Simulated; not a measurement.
# Ti on a Ga site in GaAs, part 3 of 4

What does a Ti on a Ga site cost in GaAs, and how do its neighbours move? It is set in a cell of 32 host atoms, in the charges +1, 0, -1.

DFT LDA, scalar-relativistic, plane waves, PAW.

**12. Charge 0, second spin start**


File input.yaml:

```yaml
crystal:
  lattice:
    - [-5.603381592, 5.603381592, -5.603381592]
    - [5.603381592, -5.603381592, -5.603381592]
    - [-5.603381592, -5.603381592, 5.603381592]
  atoms:
    - { symbol: Ti, position: [0.2495891352, 0.7504175541, -0.0001075743], spin: 3.0 }
    - { symbol: Ga, position: [0.0023083013, 0.7526491461, 0.2493254287] }
    - { symbol: Ga, position: [0.7495216319, 0.7502840792, 0.4998282475] }
    - { symbol: Ga, position: [0.5035772045, 0.4966736906, -3.89892e-05] }
    - { symbol: Ga, position: [0.496726415, 0.7480009105, 0.7502600524] }
    - { symbol: Ga, position: [0.2520968119, 0.502899194, 0.2498258347] }
    - { symbol: Ga, position: [-0.0043380777, 0.4964614755, 0.4921824124] }
    - { symbol: Ga, position: [0.7495698996, 0.2504195397, -0.0001086377] }
    - { symbol: Ga, position: [0.7521962196, 0.502783527, 0.7498690347] }
    - { symbol: Ga, position: [0.4968255757, 0.2471110579, 0.2494439951] }
    - { symbol: Ga, position: [0.2496291535, 0.2503946237, 0.4999199655] }
    - { symbol: Ga, position: [-0.0041877276, 0.0042672364, -0.0002701651] }
    - { symbol: Ga, position: [0.0024910785, 0.2536579622, 0.7503426259] }
    - { symbol: Ga, position: [0.7469913375, -0.0022379346, 0.2496560403] }
    - { symbol: Ga, position: [0.5033520717, 0.0040890345, 0.5075445497] }
    - { symbol: Ga, position: [0.2470650949, -0.0021488266, 0.7499198996] }
    - { symbol: As, position: [0.4952385675, -0.0044273095, 0.2508682074] }
    - { symbol: As, position: [0.250043137, 1.0013086681, 0.5012457069] }
    - { symbol: As, position: [0.9984739443, 1.0010448373, 0.7493088102] }
    - { symbol: As, position: [0.7507670148, 0.7498052768, 0.2503369396] }
    - { symbol: As, position: [0.7440304655, 1.0002848039, 0.999756168] }
    - { symbol: As, position: [0.5006184556, 0.7509644756, 0.5016176645] }
    - { symbol: As, position: [0.2438012455, 0.7449743317, 0.7489509546] }
    - { symbol: As, position: [-0.0002833001, 0.5004543049, 0.2444284656] }
    - { symbol: As, position: [1.0039585906, 0.7557625112, 0.9994455822] }
    - { symbol: As, position: [0.7484576418, 0.4996080617, 0.4981306204] }
    - { symbol: As, position: [0.5000731108, 0.4994119417, 0.749437068] }
    - { symbol: As, position: [0.2490686247, 0.2512474166, 0.2503420201] }
    - { symbol: As, position: [0.2553984347, 0.5052621133, 0.0002594653] }
    - { symbol: As, position: [0.9991452917, 0.2494235034, 0.4983951892] }
    - { symbol: As, position: [0.7551698981, 0.2558370281, 0.7552994731] }
    - { symbol: As, position: [0.4994503727, 0.2448050028, -0.0001460399] }
  host:
    lattice:
      - [0.0, 2.801690796, 2.801690796]
      - [2.801690796, 0.0, 2.801690796]
      - [2.801690796, 2.801690796, 0.0]
    atoms:
      - { symbol: Ga, position: [0.0, 0.0, 0.0] }
      - { symbol: As, position: [0.75, 0.75, 0.75] }
basis:
  ecutwfc: 420
  xc_grid: 2
kpoints:
  mp_grid: { grid: [1, 1, 1], shift: [0.0, 0.0, 0.0] }
hamiltonian:
  xc: lda
scf:
  occupations: { method: gaussian, width: 0.02 }
output:
  forces: true
  stress: false
  eigenvalues: true
  populations: true
  charged_corrections:
    defect_position: [0.25, 0.75, 0.0]
    epsilon: [[15.8256, 0.0, 0.0], [0.0, 15.8256, 0.0], [0.0, 0.0, 15.8256]]
magnetization:
  spin_polarized: true
relax:
  adjacent_minimum: "off"
  f_tol: 0.025
  max_steps: 45
```

The run is started by

```bash
> dft run input.yaml --threads 4 --pin off --max-ram 8192MiB --backend cpu --events-out ev --progress --plain --runs-dir out
```

The log of the run, shortened:

```text
Warning: where an SCF of this run starts from atoms to list the orders of its open shells, Ti (site 0, from 0) starts with 2.00 μB on its 3d shell, in the place of the 3.00 μB that the deck gives it: its open shells can hold no more by Hund's first rule. To start from spheres of the given [...]
Warning: RAYON_NUM_THREADS=4 ignored (pool sized by the plan → 4); use --threads N
[...]
Pseudopotentials: kind: paw
Pseudopotential: Ti, paw, valence charge 12, recommended cutoff 420 eV (normal), Ti.paw
Pseudopotential: Ga, paw, valence charge 13, recommended cutoff 420 eV (normal), Ga.paw
[...]
Absolute magnetization: 1.1244 μB (∫|ρ↑−ρ↓|, with the PAW one-centre terms)
Spin contamination: 0.0056 ħ² per cell (⟨S²⟩ above its minimum at these occupations)
[...]
Free energy (F): -134439.775352 eV
[...]
E sigma→0 (E₀):  -134439.773719 eV
Entropy (-TS):   -0.003267 eV (-0.102 meV/atom)
Fermi energy:    8.938634 eV
[...]
--- Forces (eV/Å), atoms counted from 1 ---
  atom   1  Ti    -0.00085407    -0.00426693     0.00070402
  atom   2  Ga     0.00170959    -0.00182582     0.00142730
  atom   3  Ga    -0.00039687     0.00052371    -0.00071091
  atom   4  Ga     0.00006240    -0.00024948     0.00010715
  atom   5  Ga     0.00195993     0.00087694    -0.00276707
  atom   6  Ga     0.00411542    -0.00430942    -0.00219695
```

**13. More of the same log: Ti on a Ga site (a), charge +0, atoms relaxed at the host's cell, started again with a moment of 3 muB**

Output, continued:

```text
  atom   7  Ga    -0.00075123    -0.00069411     0.00070438
  atom   8  Ga     0.00007580     0.00243983    -0.00083970
  atom   9  Ga    -0.00347743     0.00114089    -0.00082137
  atom  10  Ga    -0.00305898    -0.00087791    -0.00126746
  atom  11  Ga     0.00072496     0.00075594     0.00018914
  atom  12  Ga     0.00064208    -0.00098898     0.00050638
  atom  13  Ga    -0.00166036     0.00128913     0.00349362
  atom  14  Ga     0.00282214     0.00142333     0.00056593
  atom  15  Ga     0.00017354     0.00097294     0.00060392
  atom  16  Ga    -0.00381317    -0.00249337     0.00267980
  atom  17  As     0.00800921    -0.00195927     0.00480494
  atom  18  As     0.00194835     0.00552152    -0.00543510
  atom  19  As    -0.00453482     0.00478850    -0.00530000
  atom  20  As     0.00015868    -0.00334449    -0.00171408
  atom  21  As    -0.00662758    -0.00453333     0.00413424
  atom  22  As     0.00159888     0.00712433     0.00637945
  atom  23  As    -0.00263523     0.00460809     0.00140016
  atom  24  As    -0.00250591     0.00342052    -0.00310224
  atom  25  As    -0.00714583    -0.00055940    -0.00436137
  atom  26  As     0.00328928    -0.00554948     0.00239732
  atom  27  As     0.00343103    -0.00274241     0.00293409
  atom  28  As    -0.00398353     0.00574298     0.00227858
  atom  29  As     0.00353501     0.00428990    -0.00147302
  atom  30  As    -0.00287279    -0.00519607    -0.00399661
  atom  31  As     0.00495389    -0.00769770    -0.00266243
  atom  32  As     0.00510763     0.00236966     0.00133790
  max |Σ_I F_I| component: 5.23e-8 eV/Å
--- Band table (eV) ---
[... 2 lines left out ...]
--- Relaxed structure (2 steps of the walk, 2 accepted, 0 SCFs on fresh bases) ---
  F+E_penalty+E_count = -134439.77535199 eV   max|allowed force component| = 8.009e-3 eV/Å
  atoms:
    - { symbol: Ti, position: [0.24958913520000003, 0.7504175541, -0.00010757429999996848] }
    - { symbol: Ga, position: [0.002308301299999982, 0.7526491461, 0.2493254286999999] }
    - { symbol: Ga, position: [0.7495216319, 0.7502840792000001, 0.4998282475] }
    - { symbol: Ga, position: [0.5035772045, 0.49667369059999994, -3.898919999999976e-5] }
    - { symbol: Ga, position: [0.496726415, 0.7480009105, 0.7502600524] }
    - { symbol: Ga, position: [0.2520968119, 0.502899194, 0.24982583470000003] }
    - { symbol: Ga, position: [-0.00433807770000004, 0.4964614755, 0.4921824124] }
    - { symbol: Ga, position: [0.7495698996, 0.2504195396999999, -0.00010863769999999717] }
    - { symbol: Ga, position: [0.7521962196, 0.5027835270000001, 0.7498690347000001] }
    - { symbol: Ga, position: [0.4968255757000001, 0.24711105790000004, 0.2494439951] }
    - { symbol: Ga, position: [0.24962915349999998, 0.2503946237, 0.4999199655] }
    - { symbol: Ga, position: [-0.0041877276, 0.0042672364, -0.00027016509999999976] }
    - { symbol: Ga, position: [0.0024910784999999935, 0.2536579621999999, 0.7503426259] }
    - { symbol: Ga, position: [0.7469913374999999, -0.0022379345999999634, 0.2496560403] }
    - { symbol: Ga, position: [0.5033520717, 0.004089034500000036, 0.5075445497] }
    - { symbol: Ga, position: [0.2470650949, -0.0021488266000000422, 0.7499198996] }
    - { symbol: As, position: [0.49523856749999995, -0.004427309499999962, 0.2508682074] }
    - { symbol: As, position: [0.25004313700000014, 1.0013086681, 0.5012457069] }
    - { symbol: As, position: [0.9984739443000001, 1.0010448373000003, 0.7493088102000001] }
    - { symbol: As, position: [0.7507670148000001, 0.7498052768000001, 0.2503369396] }
    - { symbol: As, position: [0.7440304655000001, 1.0002848039, 0.999756168] }
    - { symbol: As, position: [0.5006184556, 0.7509644756, 0.5016176645] }
    - { symbol: As, position: [0.24380124549999999, 0.7449743317000002, 0.7489509546000002] }
    - { symbol: As, position: [-0.00028330010000002237, 0.5004543049, 0.24442846559999998] }
    - { symbol: As, position: [1.0039585906000001, 0.7557625112, 0.9994455822000001] }
    - { symbol: As, position: [0.7484576418, 0.4996080617, 0.4981306204] }
    - { symbol: As, position: [0.5000731108, 0.49941194170000003, 0.749437068] }
    - { symbol: As, position: [0.2490686247, 0.25124741659999994, 0.2503420201] }
    - { symbol: As, position: [0.2553984347, 0.5052621133, 0.00025946529999999746] }
    - { symbol: As, position: [0.9991452917000001, 0.2494235034, 0.49839518920000003] }
    - { symbol: As, position: [0.7551698981000001, 0.25583702810000003, 0.7552994731] }
    - { symbol: As, position: [0.49945037270000003, 0.2448050028, -0.00014603990000000566] }
--- Löwdin populations: 32 sites ---
  site symbol       q [e]    m [muB]
     0     Ti     11.3431     0.5442
     1     Ga     12.9538     0.0269
     2     Ga     12.9441     0.0117
     3     Ga     12.9528     0.0128
     4     Ga     12.9537     0.0270
     5     Ga     12.9539     0.0270
     6     Ga     12.9528     0.0128
     7     Ga     12.9302    -0.0009
     8     Ga     12.9539     0.0269
     9     Ga     12.9538     0.0269
    10     Ga     12.9439     0.0115
    11     Ga     12.9528     0.0128
    12     Ga     12.9537     0.0270
    13     Ga     12.9539     0.0269
    14     Ga     12.9528     0.0128
    15     Ga     12.9539     0.0269
    16     As     15.1463    -0.0092
    17     As     15.0069     0.0091
    18     As     15.0067     0.0089
    19     As     15.0067     0.0089
    20     As     15.0132     0.0196
    21     As     15.0067     0.0089
    22     As     15.1462    -0.0092
    23     As     15.0131     0.0196
    24     As     15.1462    -0.0092
    25     As     15.0067     0.0089
    26     As     15.0068     0.0091
    27     As     15.0069     0.0091
    28     As     15.1462    -0.0092
    29     As     15.0068     0.0091
    30     As     15.0131     0.0196
    31     As     15.0131     0.0196
  spilling = 0.001578 (of n_electrons = 447.000000)
```

Run time: 28 s. Hardware: 4 threads of Intel Xeon at 2.70GHz, shared host; peak memory 1.4 GiB.

Relaxation path:

| step | energy from step 1 (eV/cell) | largest force component (eV/Å) |
| --- | --- | --- |
| 1 | 0.0000 | 0.0083 |
| 2 | 0.0000 | 0.0080 |

Step 1 is the start. Step 2 solves the same geometry again.

Total moment 1.00 μB. The largest moments inside atomic spheres (μB): Ti1 (0.35).

Both starts end within 3 meV of each other, with 1.00 and 1.00 μB.

**14. Charge state +1**

The start is the relaxed geometry of the nearest charge, nudged a little.

input.yaml, as its differences from that of step 12:

```diff
@@ -6,3 +6,3 @@
   atoms:
-    - { symbol: Ti, position: [0.2495891352, 0.7504175541, -0.0001075743], spin: 3.0 }
+    - { symbol: Ti, position: [0.2456727836, 0.7502132688, 8.39019e-05], spin: 2.0 }
     - { symbol: Ga, position: [0.0023083013, 0.7526491461, 0.2493254287] }
@@ -22,3 +22,3 @@
     - { symbol: Ga, position: [0.2470650949, -0.0021488266, 0.7499198996] }
-    - { symbol: As, position: [0.4952385675, -0.0044273095, 0.2508682074] }
+    - { symbol: As, position: [0.500435271, -0.0031719592, 0.2523902053] }
     - { symbol: As, position: [0.250043137, 1.0013086681, 0.5012457069] }
@@ -28,5 +28,5 @@
     - { symbol: As, position: [0.5006184556, 0.7509644756, 0.5016176645] }
-    - { symbol: As, position: [0.2438012455, 0.7449743317, 0.7489509546] }
+    - { symbol: As, position: [0.2426521487, 0.7456794198, 0.7492857454] }
     - { symbol: As, position: [-0.0002833001, 0.5004543049, 0.2444284656] }
-    - { symbol: As, position: [1.0039585906, 0.7557625112, 0.9994455822] }
+    - { symbol: As, position: [0.9985871043, 0.7559638705, 0.9957931506] }
     - { symbol: As, position: [0.7484576418, 0.4996080617, 0.4981306204] }
@@ -34,3 +34,3 @@
     - { symbol: As, position: [0.2490686247, 0.2512474166, 0.2503420201] }
-    - { symbol: As, position: [0.2553984347, 0.5052621133, 0.0002594653] }
+    - { symbol: As, position: [0.2566863522, 0.5067513722, 0.0004443368] }
     - { symbol: As, position: [0.9991452917, 0.2494235034, 0.4983951892] }
@@ -46,2 +46,3 @@
       - { symbol: As, position: [0.75, 0.75, 0.75] }
+total_charge: 1
 basis:
```

The run is started by

```bash
> dft run input.yaml --threads 4 --pin off --max-ram 8192MiB --backend cpu --events-out ev --progress --plain --runs-dir out
```

The log of the run, shortened:

```text
Warning: RAYON_NUM_THREADS=4 ignored (pool sized by the plan → 4); use --threads N
[...]
[... 5 set-up lines as earlier in the session ...]
[...]
Crystal: 32 atoms, lattice volume = 703.737 Å³
[...]
WARN: the starting moments were not kept: the SCF closed with an absolute magnetisation of 4.0e-4 μB, where they sum to 2 μB in size (1 site). That is at most 0.1 of that sum. Measured as dr2_m measures the in/out step, that magnetisation stands 1.1e-8 eV from none, at or under the [...]
relax step   1: F+E_penalty+E_count = -134448.63062092 eV  Δ(F+E_penalty+E_count) = +0.000e0 eV  max|allowed force component| = 4.663e-1 eV/Å  Δτ_max = 0.0000 Å  (11 SCF iters, dr2 threshold 1.56e-5 eV, accepted)
[...]
Starting moments: Σ|m| = 2 μB on 1 of 32 sites; this step starts from the density that it was given
[...]
spin=Collinear: Resta preconditioning applied to the charge; magnetization (m = ρ↑ − ρ↓) channel mixes plain (no charge-response kernel on spin).
[...]
SCF iter   3: F=—  HF=-134448.681665 eV  |F-HF|=—  |Δ(HF+E_count)|=   9.13e-4  Δρ=1.00e-4 (↑9.60e-5 ↓1.00e-4)  dr2=2.52e-4  dr2_m=2.06e-5  M=0.000 μB ∫|m|=0.001 μB  β_m=0.69  ethr=7.32e-7  ⟨swp⟩=2.0  Hψ=988  notcnv=0  defer=80
```

**15. More of the same log: Ti on a Ga site (a), charge +1, atoms relaxed at the host's cell**

Output, continued, shortened:

```text
SCF iter   4: F=—  HF=-134448.681687 eV  |F-HF|=—  |Δ(HF+E_count)|=   2.14e-5  Δρ=3.28e-5 (↑3.28e-5 ↓3.22e-5)  dr2=4.64e-5  dr2_m=6.80e-8  M=0.000 μB ∫|m|=0.000 μB  β_m=0.69  ethr=5.66e-8  ⟨swp⟩=2.0  Hψ=972  notcnv=0  defer=80
[...]
relax step   2: F+E_penalty+E_count = -134448.68166952 eV  Δ(F+E_penalty+E_count) = -5.105e-2 eV  max|allowed force component| = 1.108e-1 eV/Å  Δτ_max = 0.0538 Å  (8 SCF iters, dr2 threshold 1.36e-5 eV, accepted)
[...]
  F (periodic)     = -134448.690455  (uncorrected; the corrections below are reported, never added to it)
[...]
  F Makov-Payne    = -134448.542717  (F + E_corr1; no measured alignment; for a localised charge, not one spread in a band: unchecked)
  no potential alignment in this run, which stands beside a crystal: run the host's input off dft write-host-input, and read the two finished runs by dft place-levels (neither reads a slab, a wire or a sheet, whose cell leaves a vacuum)
--- Band table (eV) ---
```

**16. The output, continued: Ti on a Ga site (a), charge +1, atoms relaxed at the host's cell**

Output, continued, shortened:

```text
[...]
--- Relaxed structure (4 steps of the walk, 4 accepted, 0 SCFs on fresh bases) ---
  F+E_penalty+E_count = -134448.69045460 eV   max|allowed force component| = 1.667e-2 eV/Å
  atoms:
    - { symbol: Ti, position: [0.24958052781593482, 0.7502831184573762, -0.0003172795260852901] }
    - { symbol: Ga, position: [0.0006474534025060763, 0.7507869381566452, 0.25139222034245] }
[...]
    19     As     14.9798    -0.0000
    20     As     14.9796    -0.0000
    21     As     14.9796     0.0000
    22     As     15.1323    -0.0000
    23     As     14.9797     0.0000
    24     As     15.1319     0.0000
    25     As     14.9797    -0.0000
    26     As     14.9798    -0.0000
    27     As     14.9796     0.0000
    28     As     15.1323    -0.0000
    29     As     14.9796    -0.0000
    30     As     14.9797     0.0000
    31     As     14.9794    -0.0000
  spilling = 0.001486 (of n_electrons = 446.000000)
```

Run time: 39 s. Hardware: 4 threads of Intel Xeon at 2.70GHz, shared host; peak memory 1.4 GiB.

The steps of the relaxation:

| step | energy from step 1 (eV/cell) | largest force component (eV/Å) |
| --- | --- | --- |
| 1 | 0.0000 | 0.4663 |
| 2 | -0.0510 | 0.1108 |
| 3 | -0.0598 | 0.0167 |
| 4 | -0.0598 | 0.0167 |

Step 1 is the start. Step 4 solves the same geometry again.

Largest move: As25, 0.08 Å.

**17. Charge +1, second spin start**

From the relaxed positions the run starts again with a total moment of 2 μB; the lower of the two states is kept.

File input.yaml:

```yaml
crystal:
  lattice:
    - [-5.603381592, 5.603381592, -5.603381592]
    - [5.603381592, -5.603381592, -5.603381592]
    - [-5.603381592, -5.603381592, 5.603381592]
  atoms:
    - { symbol: Ti, position: [0.2495805278, 0.7502831185, -0.0003172795], spin: 2.0 }
    - { symbol: Ga, position: [0.0006474534, 0.7507869382, 0.2513922203] }
    - { symbol: Ga, position: [0.7493413971, 0.7503585727, 0.4997174646] }
    - { symbol: Ga, position: [0.5014846666, 0.5007772829, -9.3308e-06] }
    - { symbol: Ga, position: [0.5009759234, 0.7503343203, 0.75058111] }
    - { symbol: Ga, position: [0.2497561577, 0.5012584654, 0.2516889898] }
    - { symbol: Ga, position: [-0.0025909913, 0.498557999, 0.4980037906] }
    - { symbol: Ga, position: [0.7493264306, 0.2504524296, -0.0001355068] }
    - { symbol: Ga, position: [0.7486991425, 0.4989129853, 0.7479831292] }
    - { symbol: Ga, position: [0.4982092239, 0.2509831882, 0.2489022023] }
    - { symbol: Ga, position: [0.249518343, 0.2508622575, 0.500257759] }
    - { symbol: Ga, position: [-0.0001747169, 0.0025730834, -0.0001332453] }
    - { symbol: Ga, position: [-0.002154839, 0.2496265554, 0.7480660883] }
    - { symbol: Ga, position: [0.750579093, -0.0004881427, 0.2491401071] }
    - { symbol: Ga, position: [0.4990963315, 0.0001302964, 0.5014868797] }
    - { symbol: Ga, position: [0.2491256578, 0.0021034418, 0.7502553835] }
    - { symbol: As, position: [0.4965672782, -0.0027660173, 0.2471221628] }
    - { symbol: As, position: [0.2496278052, 1.0008515786, 0.4994465338] }
    - { symbol: As, position: [0.9991958327, 0.9999588116, 0.749706476] }
    - { symbol: As, position: [0.7492504264, 0.750267999, 0.2498733714] }
    - { symbol: As, position: [0.7486048592, 1.0004699381, 0.9998105857] }
    - { symbol: As, position: [0.4995835582, 0.7505931758, 0.4995383205] }
    - { symbol: As, position: [0.2490041684, 0.750197517, 0.7523308358] }
    - { symbol: As, position: [-0.0004260497, 0.5005318722, 0.2488693818] }
    - { symbol: As, position: [1.0026809048, 0.7509685537, 0.9996188723] }
    - { symbol: As, position: [0.7496980101, 0.5007016193, 0.49986648] }
    - { symbol: As, position: [0.4992684848, 0.5005572129, 0.7501343062] }
    - { symbol: As, position: [0.2492661913, 0.2499842898, 0.2501025977] }
    - { symbol: As, position: [0.2498034622, 0.5032664255, -0.0001177148] }
    - { symbol: As, position: [0.9998349544, 0.251096705, 0.5002224244] }
    - { symbol: As, position: [0.75030127, 0.2513374044, 0.7507131827] }
    - { symbol: As, position: [0.4991923495, 0.2494061317, -0.0002678579] }
  host:
    lattice:
      - [0.0, 2.801690796, 2.801690796]
      - [2.801690796, 0.0, 2.801690796]
      - [2.801690796, 2.801690796, 0.0]
    atoms:
      - { symbol: Ga, position: [0.0, 0.0, 0.0] }
      - { symbol: As, position: [0.75, 0.75, 0.75] }
total_charge: 1
basis:
  ecutwfc: 420
  xc_grid: 2
kpoints:
  mp_grid: { grid: [1, 1, 1], shift: [0.0, 0.0, 0.0] }
hamiltonian:
  xc: lda
scf:
  occupations: { method: gaussian, width: 0.02 }
output:
  forces: true
  stress: false
  eigenvalues: true
  populations: true
  charged_corrections:
    defect_position: [0.25, 0.75, 0.0]
    epsilon: [[15.8256, 0.0, 0.0], [0.0, 15.8256, 0.0], [0.0, 0.0, 15.8256]]
magnetization:
  spin_polarized: true
relax:
  adjacent_minimum: "off"
  f_tol: 0.025
  max_steps: 45
```

The run is started by

```bash
> dft run input.yaml --threads 4 --pin off --max-ram 8192MiB --backend cpu --events-out ev --progress --plain --runs-dir out
```

The log of the run, shortened:

```text
Warning: RAYON_NUM_THREADS=4 ignored (pool sized by the plan → 4); use --threads N
[...]
[... 5 set-up lines as earlier in the session ...]
[...]
Crystal: 32 atoms, lattice volume = 703.737 Å³
[...]
WARN: the starting moments were not kept: the SCF closed with an absolute magnetisation of 2.7e-4 μB, where they sum to 2 μB in size (1 site). That is at most 0.1 of that sum. Measured as dr2_m measures the in/out step, that magnetisation stands 8.3e-9 eV from none, at or under the [...]
SCF converged after 5 iterations
Magnetization: 0.0000 μB (223.0000 up, 223.0000 down)
Absolute magnetization: 0.0000 μB (∫|ρ↑−ρ↓|, with the PAW one-centre terms)
Spin contamination: 0.0000 ħ² per cell (⟨S²⟩ above its minimum at these occupations)
[...]
Free energy (F): -134448.690455 eV
[...]
E sigma→0 (E₀):  -134448.690455 eV
Fermi energy:    8.483048 eV
[...]
--- Forces (eV/Å), atoms counted from 1 ---
  atom   1  Ti    -0.00059851    -0.00296141    -0.00125754
  atom   2  Ga     0.00701792     0.00183904     0.00283671
  atom   3  Ga    -0.00509052     0.00049898    -0.00074484
```

(Part 3 of 4 ends here.)
